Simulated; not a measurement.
# CH₃ radical: up Jacob's ladder to CCSD(T)

How much do the methods differ for CH₃ radical? The plan is to run it at one geometry with functionals of several rungs and with coupled cluster, and see how far each lands from CCSD(T) at the basis-set limit for the atomisation energy.

Program: an electronic-structure code, Gaussian basis. Level of theory: functionals in def2-TZVPP, the program's frozen cores in correlated methods. These are calculated values, not measurements.

Plan: LDA (SPW92), PBE-D4, revPBE-D4, BLYP-D4, r2SCAN-D4, B97M-V, PBE0-D4, B3LYP-D4, r2SCANh-D4, r2SCAN0-D4, HSE06-D4, BHLYP-D4, CAM-B3LYP-D4, LC-ωPBE, ωB97X-V, ωB97M-V, B2PLYP, PBE-QIDH; CCSD(T)/def2-SVP; CCSD(T)/def2-TZVPP; CCSD(T)/def2-QZVPP; extrapolation to the limit; RPA on PBE.

## 1. Structure used throughout

An earlier PBE0-D4 in a triple-zeta def2 set relaxation fixed the geometry.

SMILES `[CH3]`, 4 atoms, charge 0, spin multiplicity 2.

Atoms are counted from 1 here; the program's logs count them from 0.

Bond lengths: C1–H2 1.080 Å, C1–H3 1.080 Å, C1–H4 1.080 Å. Angles: H2–C1–H3 120.0°, H2–C1–H4 120.0°, H3–C1–H4 120.0°.

Coordinates:

```xyz
4
CH3
C    -0.00002   -0.00003    0.00004
H     0.09117    0.90192    0.58724
H    -0.88320   -0.16763   -0.59873
H     0.79205   -0.73427    0.01144
```

## 2. LDA

This LDA is Slater exchange with PW92 correlation.

File in.yaml:

```yaml
crystal:
  periodic: [false, false, false]
  atoms:
    - {symbol: C, position_ang: [-0.000023, -0.000027, 0.000043]}
    - {symbol: H, position_ang: [0.091173, 0.901915, 0.587243]}
    - {symbol: H, position_ang: [-0.883201, -0.167628, -0.598728]}
    - {symbol: H, position_ang: [0.792050, -0.734269, 0.011442]}
basis:
  gaussian: {orbitals: def2-TZVPP}
magnetization: {spin_polarized: true, initial_magnetization: 1}
hamiltonian: {xc: lda}
output: {orbitals: {seedname: orbitals}}
```

Further steps of the session: PBE-D4 (GGA); revPBE-D4 (GGA); BLYP-D4 (GGA); r2SCAN-D4 (meta-GGA); B97M-V (meta-GGA); PBE0-D4 (hybrid); B3LYP-D4 (hybrid); r2SCANh-D4 (hybrid); r2SCAN0-D4 (hybrid); HSE06-D4 (hybrid); BHLYP-D4 (hybrid); CAM-B3LYP-D4 (range-separated); LC-ωPBE-D4 (range-separated); ωB97X-V (range-separated); ωB97M-V (range-separated); B2PLYP (double hybrid); PBE-QIDH (double hybrid); CCSD(T) in def2-SVP; CCSD(T) in def2-TZVPP; CCSD(T) in def2-QZVPP; RPA on PBE orbitals.

Q: Predict the results of all the runs planned. Wanted: atomisation energy, CCSD(T)/CBS; farthest beyond LDA; mean size of error, GGA; mean size of error, meta-GGA; mean size of error, hybrid; mean size of error, range-separated; mean size of error, double hybrid; gap, smallest and largest; T1 diagnostic.

As calculated:

| quantity | value |
| --- | --- |
| atomisation energy, CCSD(T)/CBS | 307.3 kcal/mol |
| functionals within 1.5 kcal/mol (0.5 %) | revPBE-D4, BLYP-D4, B97M-V, PBE0-D4, LC-ωPBE, ωB97X-V, ωB97M-V, B2PLYP, PBE-QIDH |
| farthest beyond LDA | r2SCAN-D4 (+4.3 kcal/mol) |
| mean size of error, GGA | 1.8 kcal/mol |
| mean size of error, meta-GGA | 2.8 kcal/mol |
| mean size of error, hybrid | 2.3 kcal/mol |
| mean size of error, range-separated | 1.3 kcal/mol |
| mean size of error, double hybrid | 0.7 kcal/mol |
| gap, smallest and largest | 1.83 eV (LDA (SPW92)), 10.88 eV (LC-ωPBE) |
| T1 diagnostic | 0.0084 |
| triples share of the correlation energy | 2.6 % |

**Reading.** The LDA atomisation energy is off by 31.7 kcal/mol (10 %): it overbinds. PBE-D4 misses by +3.2 kcal/mol. Double hybrids carry the basis error of their MP2 part in triple zeta, and no dispersion term here, so their miss is partly the set-up's. The rungs double hybrid, range-separated miss on average by less than the doubt on the reference (1.5 kcal/mol), so they tie. The reference freezes the cores and leaves out relativity and excitations past (T), so misses under about 1.5 kcal/mol can't be ranked. Hartree-Fock recovers 79 % of the binding; the rest is correlation. CCSD(T) in def2-SVP is off by -11.8 kcal/mol, so the small basis spoils what the method gains. The gap grows from 1.8 to 10.9 eV across the functionals, mostly with the share of exact exchange. Against the measured enthalpy of formation, CCSD(T)/CBS is off by +0.7 kcal/mol and PBE-D4 by -2.6 kcal/mol. Left out at every level are anharmonicity, which would lower the calculated values a little, and the spin-orbit lowering of the C atoms, which would raise them a little; core-valence correlation, missing in the reference, would lower it.

**Sources of the measured values.**

The values concern the free radical, except for two hyperfine splittings taken in condensed surroundings.

The adiabatic ionisation energy from ZEKE photoelectron spectroscopy of the gas-phase radical is 9.8380 ± 0.0004 eV, as compiled in [4]. Other reference works give 9.843 eV [5] and 9.84 eV [6] for the first ionisation energy.

The compiled electron affinity is 0.08 ± 0.03 eV [1]. Photoelectron imaging at 3.5 eV of a fragment from photodissociated pyruvate anions gave an adiabatic value of about 0.1 eV; the fragment was identified as CH₃⁻ with the help of a molecular dynamics simulation [2]. This is a consistency check rather than a finer measurement.

The compiled enthalpy of formation at 298 K is 145.7 kJ/mol [7] or 146.7 kJ/mol [8], and a standard value of 145.7 kJ/mol also appears in [9]. At 0 K it is 150.0 kJ/mol [8], the more direct counterpart of a calculation without thermal terms. At 298.16 K the gas has a compiled heat capacity Cp of 9.25 cal/(mol K) and an entropy of 46.38 cal/(mol K) [3].

The compiled H₂C–H dissociation energy is 462 kJ/mol [5], which matches a bond enthalpy near 298 K. A static well depth lies higher by roughly 30 kJ/mol, mainly because the radical loses zero-point energy when the bond breaks.

The radical is planar, with H–C–H angles of 120° [11]. Compiled C–H lengths are 1.074 Å [5], 1.079 Å [11] and 1.091 Å [10]. The last is unusually long against the accepted length of about 1.08 Å, and the other two are not a test at the level of a few thousandths of an ångström.

The isotropic ¹³C coupling, measured by EPR in liquid solution, is 3.85 mT as compiled in [13]. Out-of-plane vibration mixes carbon s character into the singly occupied orbital, so a calculation at the fixed planar geometry should fall below this value.

For CD₃, made by 248 nm photolysis of CD₃CN in a frozen ionic liquid at 50 K, the line separation is 3.3 G, against a quoted literature value of 3.4 G; the lines overlap the signal of another radical [12]. A calculated proton coupling must be divided by about 6.5 before its magnitude is compared.

Sources

[1] a printed reference work, on electron affinities of molecules and radicals
[2] "Photochemistry of the pyruvate anion produces CO2, CO, CH3–, CH3, and a low energy electron" (2022, doi:10.1038/s41467-022-28582-4)
[3] a printed reference work, on ab initio thermochemistry of hydrogen abstraction reactions
[4] a printed reference work, on photoelectron spectroscopy and thermochemistry of reactive organic molecules
[5] a printed reference work, on structure and properties of AH3 type molecules
[6] a printed reference work, on gas-phase proton affinities and ionisation energies
[7] a printed reference work, on hydrocarbon photochemistry in outer planet atmospheres
[8] a printed reference work, on gas-phase enthalpies of formation of atmospheric species
[9] a printed reference work, on standard thermodynamic properties of chemical substances
[10] a printed reference work, on fitting interatomic potentials for hydrocarbons
[11] a printed reference work, on INDO calculated versus experimental small molecule geometries
[12] "EPR Study of Radicals in Irradiated Ionic Liquids and Implications for the Radiation Stability of Ionic Liquid-Based Extraction Systems" (2007, arXiv:physics/0703027)
[13] a printed reference work, on EPR hyperfine couplings of sigma-type organic radicals

From Active Thermochemical Tables 1.112, for the gas of CH3 at 298.15 K: enthalpy of formation 146.494 ± 0.081 kJ/mol.

Cost: 23 of the runs behind this (inputs of 4 atoms) took 0.25 to 8.5 s of wall time each (median 0.45 s), on 2 threads (processor not recorded). Of these: BHLYP-D4/def2-TZVPP single point, 0.35 s; revPBE-D4/def2-TZVPP single point, 0.4 s; HSE06-D4/def2-TZVPP single point, 0.45 s; r2SCAN0-D4/def2-TZVPP single point, 0.85 s; wB97X-V/def2-TZVPP single point, 1.1 s; CCSD(T)/def2-QZVPP single point, 8.5 s. The times give a sense of scale, and aren't a controlled comparison. The program was a development build.
